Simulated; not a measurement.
# LaS: relaxing cell and atoms and phonons

Aim: for LaS, 4 runs in a chain (relaxing cell and atoms and phonons).

Method: DFT PBEsol, scalar-relativistic, plane waves, PAW.

**What is known from experiment.**

Synchrotron X-ray diffraction on LaS powder at ambient pressure gives a cubic lattice constant of 5.852 Å [5]. A polycrystalline, partly amorphous film about 1 micron thick, grown on Si(100) by pulsed laser deposition at 100 °C, gives 5.863 ± 0.007 Å by X-ray diffraction, which its source calls close to the bulk value of 5.857 ± 0.002 Å [4]. The powder value is the better reference for the bulk crystal. Compiled densities are 5.61 g/cm³ (X-ray, from work of 1964) [7], 5.75 g/cm³ [6] and 5.86 g/cm³ (X-ray, from work of 1957) [8]. The powder lattice constant implies about 5.7 g/cm³, so the first is about 1% low and the last, about 3% high, is doubtful. The compiled linear thermal expansion coefficient is 11.6 × 10⁻⁶ /K at room temperature [3]. Under pressure, powder in a diamond anvil cell transforms from the NaCl type to the CsCl type at 27–28 GPa, as seen by synchrotron diffraction [5].

Raman scattering at 295 K, excited at 488 nm in a polycrystalline film on InP(100), shows a disorder-induced acoustic peak at about 86 cm⁻¹ and a shoulder at about 108 cm⁻¹ [4]. With the help of neutron-measured phonon dispersion, the peak is assigned primarily to transverse and longitudinal acoustic phonons at X and K, and the shoulder mainly to those at L [4]. Both therefore belong beside calculated zone-boundary acoustic frequencies, not zone-centre modes. Reference works give a standard formation enthalpy of −456.0 kJ/mol [1, 2], a standard entropy of 73.2 J/(mol K) [2] and a molar heat capacity of 59.0 J/(K mol) at 298.15 K [1]. The heat capacity is doubtful, as it lies well above the Dulong–Petit limit of roughly 50 J/(K mol) for two atoms per formula unit, and LaS has no 4f electrons to account for the excess. Rare-earth monosulfides can depart from 1:1 stoichiometry, and these compiled figures are not fine tests of a calculation.

Sources

[1] a printed reference work, on standard thermochemical properties of inorganic substances
[2] a printed reference work, on standard thermodynamic properties of inorganic substances
[3] a printed reference work, on thermal expansion coefficients of inorganic crystals
[4] "Rare-earth monosulfides as durable and efficient cold cathodes" (2011, arXiv:1107.2547)
[5] "Elastic constants and high-pressure structural transitions in lanthanum monochalcogenides from experiment and theory" (2007, arXiv:cond-mat/0701778)
[6] a printed reference work, on gas porosity and non-metallic inclusions in castings
[7] a printed reference work, on densities of silicides, phosphides and sulfides
[8] a printed reference work, on densities of refractory silicides, phosphides and sulfides

The runs below aren't set against these values.

**1. The structure to begin with**

The structure is cubic, space group Fm-3m (No. 225). Conventional cell: a = 5.540 Å, b = 5.540 Å, c = 5.540 Å, α = 90.00°, β = 90.00°, γ = 90.00°. La (site symmetry m-3m) has 6 S at 2.77 Å as nearest neighbours. S (site symmetry m-3m) is surrounded by 6 La at 2.77 Å.

Coordinates:

```xyz
2
Lattice="0.0000 2.7698 2.7698 2.7698 0.0000 2.7698 2.7698 2.7698 0.0000" Properties=species:S:1:pos:R:3 pbc="T T T"
La    0.0000    0.0000    0.0000
S     2.7698    2.7698    2.7698
```

**2. Relaxing cell and atoms: LaS, no spin, 18 GPa**

Input file input.yaml:

```yaml
crystal:
  lattice:
    - [0.0, 2.7698291284, 2.7698291284]
    - [2.7698291284, 0.0, 2.7698291284]
    - [2.7698291284, 2.7698291284, 0.0]
  atoms:
    - { symbol: La, position: [0.0, 0.0, 0.0] }
    - { symbol: S, position: [0.5, 0.5, 0.5] }
scf:
  occupations: { method: fermi_dirac, width: 0.1 }
output:
  forces: true
  stress: true
  eigenvalues: true
  write_density: true
  write_potential: true
  elf: true
  volumetric_format: npy
hamiltonian:
  xc: pbesol
relax:
  f_tol: 0.005
  max_steps: 60
  cell: { stress_tol: 0.01, p_target: 18.0 }
kpoints:
  mp_grid: { grid: [12, 12, 12] }
```

The run is started by

```bash
> dft run input.yaml --threads 4 --pin off --max-ram 8192MiB --backend cpu --events-out ev --progress --plain --runs-dir out
```

Log:

```text
Warning: RAYON_NUM_THREADS=4 ignored (pool sized by the plan → 4); use --threads N
Engine: dft, aarch64-unknown-linux-gnu
Pseudopotentials: kind: paw
Pseudopotential: La, paw, valence charge 11, recommended cutoff 420 eV (normal), La.paw
Pseudopotential: S, paw, valence charge 6, recommended cutoff 420 eV (normal), S.paw
Functional definition: PBEsol
  exchange = pbesol_x
  correlation = pbesol_c
Crystal: 2 atoms, lattice volume = 42.500 Å³
Basis set: ecut = 420 eV, 869 PW (Γ), exchange–correlation on 54×54×54 points (8 copies of the dense FFT grid, shifted against one another)
Bands: 13, of which v1, the nominal top of the filled ones, is band 9 counted from 1 (8 counted from 0)
Symmetry: 48 space group operations
Space group: Fm-3m (ITA 225), of the structure as read, at distance tolerance 3.5e-5 Å
k-points: 72 of 1728
Non-local potential: La, projectors of the file, l = 0: 3, l = 1: 2, l = 2: 2, l = 3: 3
Non-local potential: S, projectors of the file, l = 0: 2, l = 1: 2, l = 2: 2
PAW form: soft (Blöchl's): semilocal exchange-correlation on the pseudo side does not see the compensation charge
PAW frozen core: La, regenerated for the run's functional, and the local potential with it (the file was generated under x = pbe(κ = 0.804, μ = 0.2195149727645171), c = pbe(β = 0.06672455060314922))
PAW frozen core: S, regenerated for the run's functional, and the local potential with it (the file was generated under x = pbe(κ = 0.804, μ = 0.2195149727645171), c = pbe(β = 0.06672455060314922))
PAW one-centre angular grid: La, 590 points (default); XC on 64 Gauss nodes
PAW one-centre angular grid: S, 110 points (default); XC on 64 Gauss nodes
Initial density: superposition of atomic densities (neutral atoms: chi_scale 0, normalization atom), corrected by the library's trained network
Initial wavefunctions: pseudopotential atomic-orbital guess
Functional: x = pbesol(κ = 0.804, μ = 0.12345679012345678), c = pbesol(β = 0.046)
SCF iter   1: F=—  HF=-7050.369924 eV  |F-HF|=—  |Δ(HF+E_count)|=         —  Δρ=3.88e-3  dr2=9.09e-3  ethr=1.77e-3  ⟨swp⟩=4.8  Hψ=4806  notcnv=0
preconditioner: auto → Kerker (q_TF=auto, 2.342 Å⁻¹)  [metal: Δε(μ)=0.060 eV  Ē_g=12.024 eV  σ=0.100 eV  W_gap=0.15  n_scr=14 (ndim 8)  ℏωp=22.1 eV  f_vac=0.000  D(μ)=0.84/eV (n_scr^D=0)]
SCF iter   2: F=—  HF=-7050.366471 eV  |F-HF|=—  |Δ(HF+E_count)|=   3.45e-3  Δρ=1.80e-3  dr2=1.68e-3  ethr=5.34e-5  ⟨swp⟩=2.4  Hψ=2148  notcnv=0
SCF iter   3: F=—  HF=-7050.366206 eV  |F-HF|=—  |Δ(HF+E_count)|=   2.65e-4  Δρ=4.04e-4  dr2=5.72e-5  ethr=9.91e-6  ⟨swp⟩=2.0  Hψ=1252  notcnv=0
SCF iter   4: F=—  HF=-7050.366218 eV  |F-HF|=—  |Δ(HF+E_count)|=   1.19e-5  Δρ=9.51e-5  dr2=3.92e-6  ethr=3.36e-7  ⟨swp⟩=2.0  Hψ=1556  notcnv=0
SCF iter   5: F=—  HF=-7050.366218 eV  |F-HF|=—  |Δ(HF+E_count)|=   4.60e-7  Δρ=2.31e-5  dr2=2.39e-7  ethr=2.31e-8  ⟨swp⟩=2.0  Hψ=1245  notcnv=0
SCF iter   6: F=-7050.366218 eV  HF=-7050.366218 eV  |F-HF|=1.40e-9  |Δ(HF+E_count)|=   2.62e-8  Δρ=4.25e-6  dr2=6.48e-9  ethr=5.88e-10  ⟨swp⟩=8.4  Hψ=6210  notcnv=0
SCF 1 converged in 6 iterations: F = -7050.366218 eV  dr2 = 6.48e-9
relax step   1: F+E_penalty+E_count = -7050.36621814 eV  Δ(F+E_penalty+E_count) = +0.000e0 eV  max|allowed force component| = 1.696e-29 eV/Å  Δτ_max = 0.0000 Å  P = +17.282 GPa  Ω = 42.500 Å³  (6 SCF iters, dr2 threshold 1.00e-7 eV, accepted)
Crystal: 2 atoms, lattice volume = 41.814 Å³
Initial density: handed on by an earlier stage of this run
Initial wavefunctions: those handed on with the density
iter 1 solved again at ethr=5.90e-7 eV; its pass at ethr=3.10e-3 eV (dr2=1.00e-4 eV) is discarded
SCF iter   1: F=—  HF=-7050.286540 eV  |F-HF|=—  |Δ(HF+E_count)|=         —  Δρ=4.57e-4  dr2=8.25e-5  ethr=5.90e-7  ⟨swp⟩=3.0  Hψ=8108  notcnv=0
preconditioner: auto → Kerker (q_TF=auto, 2.348 Å⁻¹)  [metal: Δε(μ)=0.060 eV  Ē_g=12.110 eV  σ=0.100 eV  W_gap=0.15  n_scr=14 (ndim 8)  ℏωp=22.2 eV  f_vac=0.000  D(μ)=0.82/eV (n_scr^D=0)]
SCF iter   2: F=—  HF=-7050.286525 eV  |F-HF|=—  |Δ(HF+E_count)|=   1.52e-5  Δρ=2.57e-4  dr2=2.53e-5  ethr=4.85e-7  ⟨swp⟩=2.0  Hψ=1228  notcnv=0
SCF iter   3: F=—  HF=-7050.286516 eV  |F-HF|=—  |Δ(HF+E_count)|=   8.35e-6  Δρ=5.16e-5  dr2=1.32e-6  ethr=1.49e-7  ⟨swp⟩=2.0  Hψ=1152  notcnv=0
SCF iter   4: F=-7050.286516 eV  HF=-7050.286516 eV  |F-HF|=2.21e-8  |Δ(HF+E_count)|=   6.04e-9  Δρ=1.10e-5  dr2=6.55e-8  ethr=1.18e-9  ⟨swp⟩=9.1  Hψ=7095  notcnv=0
SCF 2 converged in 4 iterations: F = -7050.286516 eV  dr2 = 6.55e-8
relax step   2: F+E_penalty+E_count = -7050.28651615 eV  Δ(F+E_penalty+E_count) = +7.970e-2 eV  max|allowed force component| = 1.200e-30 eV/Å  Δτ_max = 0.0000 Å  P = +19.980 GPa  Ω = 41.814 Å³  energy of the carried Pulay correction = +2.866e-5 eV  (4 SCF iters, dr2 threshold 2.00e-7 eV, rejected (line search))
Crystal: 2 atoms, lattice volume = 42.315 Å³
iter 1 solved again at ethr=3.20e-7 eV; its pass at ethr=3.10e-3 eV (dr2=5.45e-5 eV) is discarded
SCF iter   1: F=—  HF=-7050.345883 eV  |F-HF|=—  |Δ(HF+E_count)|=         —  Δρ=3.39e-4  dr2=4.59e-5  ethr=3.20e-7  ⟨swp⟩=3.0  Hψ=8084  notcnv=0
preconditioner: auto → Kerker (q_TF=auto, 2.344 Å⁻¹)  [metal: Δε(μ)=0.062 eV  Ē_g=12.078 eV  σ=0.100 eV  W_gap=0.15  n_scr=14 (ndim 8)  ℏωp=22.1 eV  f_vac=0.000  D(μ)=0.83/eV (n_scr^D=0)]
SCF iter   2: F=—  HF=-7050.345882 eV  |F-HF|=—  |Δ(HF+E_count)|=   1.61e-6  Δρ=1.88e-4  dr2=1.36e-5  ethr=2.70e-7  ⟨swp⟩=2.0  Hψ=1234  notcnv=0
SCF iter   3: F=—  HF=-7050.345877 eV  |F-HF|=—  |Δ(HF+E_count)|=   4.66e-6  Δρ=3.75e-5  dr2=7.03e-7  ethr=8.00e-8  ⟨swp⟩=2.0  Hψ=1153  notcnv=0
SCF iter   4: F=—  HF=-7050.345878 eV  |F-HF|=—  |Δ(HF+E_count)|=   9.45e-7  Δρ=8.13e-6  dr2=3.74e-8  ethr=4.14e-9  ⟨swp⟩=1.3  Hψ=1059  notcnv=0
SCF iter   5: F=—  HF=-7050.345878 eV  |F-HF|=—  |Δ(HF+E_count)|=   3.66e-9  Δρ=1.29e-6  dr2=7.28e-10  ethr=2.20e-10  ⟨swp⟩=2.1  Hψ=1538  notcnv=0
SCF iter   6: F=—  HF=-7050.345878 eV  |F-HF|=—  |Δ(HF+E_count)|=  2.26e-10  Δρ=4.19e-7  dr2=6.30e-11  ethr=4.28e-12  ⟨swp⟩=2.0  Hψ=1577  notcnv=0
SCF iter   7: F=—  HF=-7050.345878 eV  |F-HF|=—  |Δ(HF+E_count)|=  1.91e-11  Δρ=9.69e-8  dr2=2.58e-12  ethr=3.70e-13 (applied; sched 1.00e-12)  ⟨swp⟩=2.9  Hψ=1593  notcnv=0
SCF iter   8: F=-7050.345878 eV  HF=-7050.345878 eV  |F-HF|=1.82e-12  |Δ(HF+E_count)|=  5.46e-12  Δρ=4.61e-9  dr2=3.76e-15  ethr=1.00e-12  ⟨swp⟩=4.1  Hψ=3124  notcnv=0
SCF 3 converged in 8 iterations: F = -7050.345878 eV  dr2 = 3.76e-15
relax step   3: F+E_penalty+E_count = -7050.34587794 eV  Δ(F+E_penalty+E_count) = +2.034e-2 eV  max|allowed force component| = 1.512e-30 eV/Å  Δτ_max = 0.0000 Å  P = +17.988 GPa  Ω = 42.315 Å³  energy of the carried Pulay correction = +7.676e-6 eV  (8 SCF iters, accepted)
Crystal: 2 atoms, lattice volume = 42.312 Å³
iter 1 solved again at ethr=1.45e-11 eV; its pass at ethr=3.10e-3 eV (dr2=2.46e-9 eV) is discarded
SCF iter   1: F=—  HF=-7050.345508 eV  |F-HF|=—  |Δ(HF+E_count)|=         —  Δρ=2.24e-6  dr2=2.07e-9  ethr=1.45e-11  ⟨swp⟩=3.0  Hψ=7986  notcnv=0
preconditioner: auto → Kerker (q_TF=auto, 2.344 Å⁻¹)  [metal: Δε(μ)=0.062 eV  Ē_g=12.081 eV  σ=0.100 eV  W_gap=0.15  n_scr=14 (ndim 8)  ℏωp=22.1 eV  f_vac=0.000  D(μ)=0.83/eV (n_scr^D=0)]
SCF iter   2: F=—  HF=-7050.345523 eV  |F-HF|=—  |Δ(HF+E_count)|=   1.47e-5  Δρ=1.12e-6  dr2=4.67e-10  ethr=1.21e-11  ⟨swp⟩=2.0  Hψ=1231  notcnv=0
SCF iter   3: F=-7050.345523 eV  HF=-7050.345523 eV  |F-HF|=1.46e-11  |Δ(HF+E_count)|=  1.34e-10  Δρ=3.66e-7  dr2=6.52e-11  ethr=2.16e-12  ⟨swp⟩=6.0  Hψ=4104  notcnv=0
SCF 4 converged in 3 iterations: F = -7050.345523 eV  dr2 = 6.52e-11
relax step   4: F+E_penalty+E_count = -7050.34552288 eV  Δ(F+E_penalty+E_count) = +3.551e-4 eV  max|allowed force component| = 8.217e-31 eV/Å  Δτ_max = 0.0000 Å  P = +18.000 GPa  Ω = 42.312 Å³  energy of the carried Pulay correction = +7.808e-6 eV  (3 SCF iters, dr2 threshold 3.68e-10 eV, accepted)
Initial wavefunctions: pseudopotential atomic-orbital guess (no wavefunctions were taken with the density)
iter 1 solved again at ethr=1.57e-7 eV; its pass at ethr=3.10e-3 eV (dr2=2.67e-5 eV) is discarded
SCF iter   1: F=—  HF=-7050.345501 eV  |F-HF|=—  |Δ(HF+E_count)|=         —  Δρ=2.05e-6  dr2=4.30e-10  ethr=1.57e-7  ⟨swp⟩=3.0  Hψ=7953  notcnv=0
eigensolver tolerance schedule: the retry pair's looser diagonalisation over-reported the residual by 62038.26 of it (diagonalisation noise at an unbounded share of the residual, at the tolerance the schedule requests for it); recorded, not acted on — ethr = c·dr2/N_el stays at c = 1.0e-1
SCF iter   2: F=—  HF=-7050.345516 eV  |F-HF|=—  |Δ(HF+E_count)|=   1.45e-5  Δρ=8.46e-7  dr2=1.03e-10  ethr=2.53e-12  ⟨swp⟩=3.3  Hψ=1979  notcnv=0
SCF iter   3: F=—  HF=-7050.345516 eV  |F-HF|=—  |Δ(HF+E_count)|=  2.73e-11  Δρ=4.87e-7  dr2=3.37e-11  ethr=6.04e-13 (applied; sched 1.00e-12)  ⟨swp⟩=1.9  Hψ=1151  notcnv=0
SCF iter   4: F=—  HF=-7050.345516 eV  |F-HF|=—  |Δ(HF+E_count)|=  2.09e-11  Δρ=5.81e-8  dr2=1.70e-12  ethr=1.98e-13 (applied; sched 1.00e-12)  ⟨swp⟩=2.6  Hψ=1582  notcnv=0
SCF iter   5: F=-7050.345516 eV  HF=-7050.345516 eV  |F-HF|=3.64e-12  |Δ(HF+E_count)|=  3.64e-12  Δρ=2.25e-8  dr2=1.14e-13  ethr=1.00e-12  ⟨swp⟩=4.8  Hψ=3164  notcnv=0
SCF 5 converged in 5 iterations: F = -7050.345516 eV  dr2 = 1.14e-13
relax step   5: F+E_penalty+E_count = -7050.34551572 eV  Δ(F+E_penalty+E_count) = +7.153e-6 eV  max|allowed force component| = 6.656e-31 eV/Å  Δτ_max = 0.0000 Å  P = +18.000 GPa  Ω = 42.312 Å³  stress off target by 4.06e-5 GPa  SCF on the basis re-selected at this cell (its energy is not comparable with the rows above)  (5 SCF iters)
basis re-selected at this cell: Δ(F+E_penalty+E_count) = +7.153e-6 eV, ΔP = -0.000 GPa vs the last step (what re-selecting the basis moved, of the pressure what is left beyond the Pulay correction that the steps carried, after the strain that the cell walked since its last selection, with what the two solves' SCF thresholds leave and, on support functions, any second-order correction that the steps lacked; it is no measure of the basis error at this ecutwfc). This SCF's stress stands 4.06e-5 GPa from its target on what of the cell is left free (relax.cell.stress_tol is 1.00e-2 GPa) and its largest allowed force component is 6.66e-31 eV/Å (relax.f_tol is 5.00e-3 eV/Å): within both
SCF converged after 5 iterations
Free energy (F): -7050.345516 eV
Harris-Foulkes:  -7050.345516 eV  (|F-HF|=3.64e-12)
Internal energy: -7050.317710 eV  (E = F + TS)
E sigma→0 (E₀):  -7050.331613 eV
Entropy (-TS):   -0.027806 eV (-13.903 meV/atom)
Fermi energy:    13.806984 eV
--- Per-component energies (eV) ---
  E_band       = 19.440098
  E_kinetic    = 309.590415
  E_local      = -314.083790  (includes V_loc(G=0)·N_el)
  E_nonlocal   = 126.848388
  E_hartree    = 104.547121
  E_xc         = -239.310120
  E_vxc        = -241.011662  (∫ρ·V_xc dr)
  E_paw        = -5913.982456  (= ΣΔE_a)
  E_vpaw       = -70.997494  (= ΣTr[D̂ρ^β])
  E_aug_tail   = 0.000001  (compensation charges beyond the density's cutoff)
  E_ewald      = -1124.158727
  E_core_change = 0.231459  (= ΣΔE_core)
  E_smearing   = -0.027806  (= −TS)
  E_closure    = -0.000000  (closes the sum)
  Σ components = -7050.345516   (vs F -7050.345516, Δ=0.00e0)
--- Forces (eV/Å), atoms counted from 1 ---
  atom   1  La     0.00000000     0.00000000     0.00000000
  atom   2  S      0.00000000     0.00000000     0.00000000
  max |Σ_I F_I| component: 1.82e-30 eV/Å
--- Stress (GPa, compression-positive) ---
       18.000041      -0.000000      -0.000000
       -0.000000      18.000041      -0.000000
       -0.000000      -0.000000      18.000041
  P = ⅓ Tr σ = 18.0000 GPa (180.000 kbar)
--- Band table (eV; the first three rows and the last of 72) ---
  k-point 0: bands = ["-18.5833", "-1.9926", "-1.9926", "-1.9926", "-0.1699", "10.6942", "10.6942", "10.6942", "13.9797", "13.9797", "13.9797", "15.1805", "15.1805"]
  k-point 1: bands = ["-18.5718", "-2.2804", "-1.9989", "-1.9989", "0.1318", "10.4144", "10.4879", "10.4879", "13.9432", "14.1057", "14.1057", "15.4300", "15.4300"]
  k-point 2: bands = ["-18.5400", "-2.8373", "-2.0157", "-2.0157", "0.7291", "9.7583", "10.0217", "10.0217", "13.9548", "14.4538", "14.4538", "15.9204", "15.9204"]
  k-point 71: bands = ["-18.3529", "-3.0404", "-2.8985", "-2.8985", "0.9279", "8.8883", "10.5172", "10.5172", "14.4161", "14.4161", "16.3350", "16.3350", "16.3931"]
--- Relaxed structure (4 steps of the walk, 3 accepted, 1 SCFs on fresh bases) ---
  F+E_penalty+E_count = -7050.34551572 eV   max|allowed force component| = 6.656e-31 eV/Å   (the final SCF, on the basis selected at the relaxed cell)
  cell:  # Å, volume = 42.3120 Å³
    - [-1.5365731286700762e-33, 2.765738048758268, 2.765738048758268]
    - [2.765738048758268, -1.4346656880121645e-33, 2.765738048758268]
    - [2.765738048758268, 2.765738048758268, -2.1382117680737565e-50]
  atoms:
    - { symbol: La, position: [9.701029668804343e-48, -9.361364969525252e-48, -1.1553746210326657e-47] }
    - { symbol: S, position: [0.5, 0.5, 0.5] }
```

Run time: 7.7 s. Hardware: 4 threads of Arm Neoverse N1, shared host; peak memory 0.38 GiB.

Relaxation path:

| step | energy from step 1 (eV/cell) | largest force component (eV/Å) | pressure (GPa) | volume (Å³) |
| --- | --- | --- | --- | --- |
| 1 | 0.0000 | 0.0000 | 17.28 | 42.50 |
| 2 | 0.0797 | 0.0000 | 19.98 | 41.81 |
| 3 | 0.0203 | 0.0000 | 17.99 | 42.32 |
| 4 | 0.0207 | 0.0000 | 18.00 | 42.31 |
| 5 | 0.0207 | 0.0000 | 18.00 | 42.31 |

Step 1 is the start. Step 5 repeats the geometry before it on a plane-wave basis chosen anew for that cell, so its energy need not be comparable with the rows above. Step 2 was tried and not accepted.

Lengths and angles in the start's conventional setting:

«Before» is this run's own start.

|  | before | after | change |
| --- | --- | --- | --- |
| a (Å) | 5.540 | 5.531 | -0.1 % |
| b (Å) | 5.540 | 5.531 | -0.1 % |
| c (Å) | 5.540 | 5.531 | -0.1 % |
| volume (Å³/atom) | 21.25 | 21.16 | -0.4 % |
| shortest distance (Å) | 2.770 | 2.766 | -0.1 % |
| space group (0.01 Å) | Fm-3m | Fm-3m | same |

The run keeps the 48 symmetry operations of the start, so it could not have lowered the symmetry.

**3. Phonons**

It takes the final geometry of step 2.

Input file input.yaml:

```yaml
crystal:
  lattice:
    - [0.0, 2.7657380488, 2.7657380488]
    - [2.7657380488, 0.0, 2.7657380488]
    - [2.7657380488, 2.7657380488, 0.0]
  atoms:
    - { symbol: La, position: [0.0, 0.0, 0.0] }
    - { symbol: S, position: [0.5, 0.5, 0.5] }
scf:
  occupations: { method: fermi_dirac, width: 0.1 }
output:
  eigenvalues: true
hamiltonian:
  xc: pbesol
phonons:
  method: dfpt
  qmesh: [4, 4, 4]
  temperatures: { t_max: 600, t_step: 100 }
  qpath:
    path:
      - [[0.0, 0.0, 0.0], [0.5, 0.0, 0.5], [0.625, 0.25, 0.625]]
      - [[0.375, 0.375, 0.75], [0.0, 0.0, 0.0], [0.5, 0.5, 0.5], [0.5, 0.25, 0.75], [0.5, 0.0, 0.5]]
    npoints: 8
kpoints:
  mp_grid: { grid: [12, 12, 12] }
```

The run is started by

```bash
> dft run input.yaml --threads 4 --pin off --max-ram 8192MiB --backend cpu --events-out ev --progress --plain --runs-dir out
```

Log, shortened:

```text
Warning: RAYON_NUM_THREADS=4 ignored (pool sized by the plan → 4); use --threads N
[...]
[... 4 set-up lines as earlier in the session ...]
[...]
Crystal: 2 atoms, lattice volume = 42.312 Å³
Basis set: ecut = 420 eV, 869 PW (Γ), exchange–correlation on 54×54×54 points (8 copies of the dense FFT grid, shifted against one another)
[...]
WARN: eigensolver did not converge in 8 slots of this pass, the one above among them; of largest residual over every band (k=16): 1 band(s) unlocked (lowest unlocked band 12, counted from 0; max residual 9.88e-5 eV among the unlocked bands, 9.88e-5 eV over every band); of lowest unlocked [...]
  sum rule: each row above includes the acoustic sum rule's correction from the zone centre's row sums; it moved no ω² by more than (0.29 cm⁻¹)²
  mesh force constants: q→R imaginary residual 5.85e-18; ASR residual 1.501e-5 → 0.000e0 eV/Å²; symmetrization residual 7.105e-15 eV/Å²
  interpolated dispersion: 50 rows × 6 modes
  density of states and harmonic sums: on the 20×20×20 q-mesh, interpolated from the force constants of a 4×4×4 supercell (no non-analytic term)
  largest difference from the sums on the solved wave vectors: F 5.41e-3 eV, S 1.30e-5 and C_V 4.01e-6 eV/K
[...]
```

Run time: 7 min. Hardware: 4 threads of Arm Neoverse N1, shared host; peak memory 2.7 GiB.

From phbands.tsv, interpolated from the 4×4×4 mesh, the frequencies at the labelled points (cm⁻¹; i: imaginary):

```
point              frequencies
    X    84 84 107 322 322 324
    U   92 122 130 319 320 323
    K   92 122 130 319 320 323
    L  145 145 154 310 310 323
    W    95 95 147 320 320 321
```

Phonon density of states in bins of 10 cm⁻¹:

(bin centre (cm⁻¹), share of modes (%)): (5, 0.0), (15, 0.1), (25, 0.2), (35, 0.5), (45, 0.7), (55, 1.1), (65, 1.5), (75, 2.3), (85, 3.7), (95, 5.6), (105, 5.2), (115, 4.8), (125, 5.2), (135, 6.3), (145, 8.5), (155, 4.4), (165, 0.0), (175, 0.0), (185, 0.0), (195, 0.0), (205, 0.0), (215, 0.0), (225, 0.0), (235, 0.0), (245, 0.0), (255, 0.0), (265, 0.0), (275, 0.0), (285, 0.0), (295, 0.0), (305, 0.0), (315, 17.0), (325, 29.6), (335, 3.4)

phthermo.tsv, divided by the number of atoms:

```tsv
T (K)	F_vib (meV)	S (k_B)	C_V (k_B)
0	40.6	0.00	0.00
100	37.2	1.07	1.51
200	21.9	2.44	2.39
300	-3.8	3.47	2.69
400	-37.3	4.27	2.82
500	-76.9	4.91	2.88
600	-121.5	5.43	2.92
```

(Part 1 of 3 ends here.)
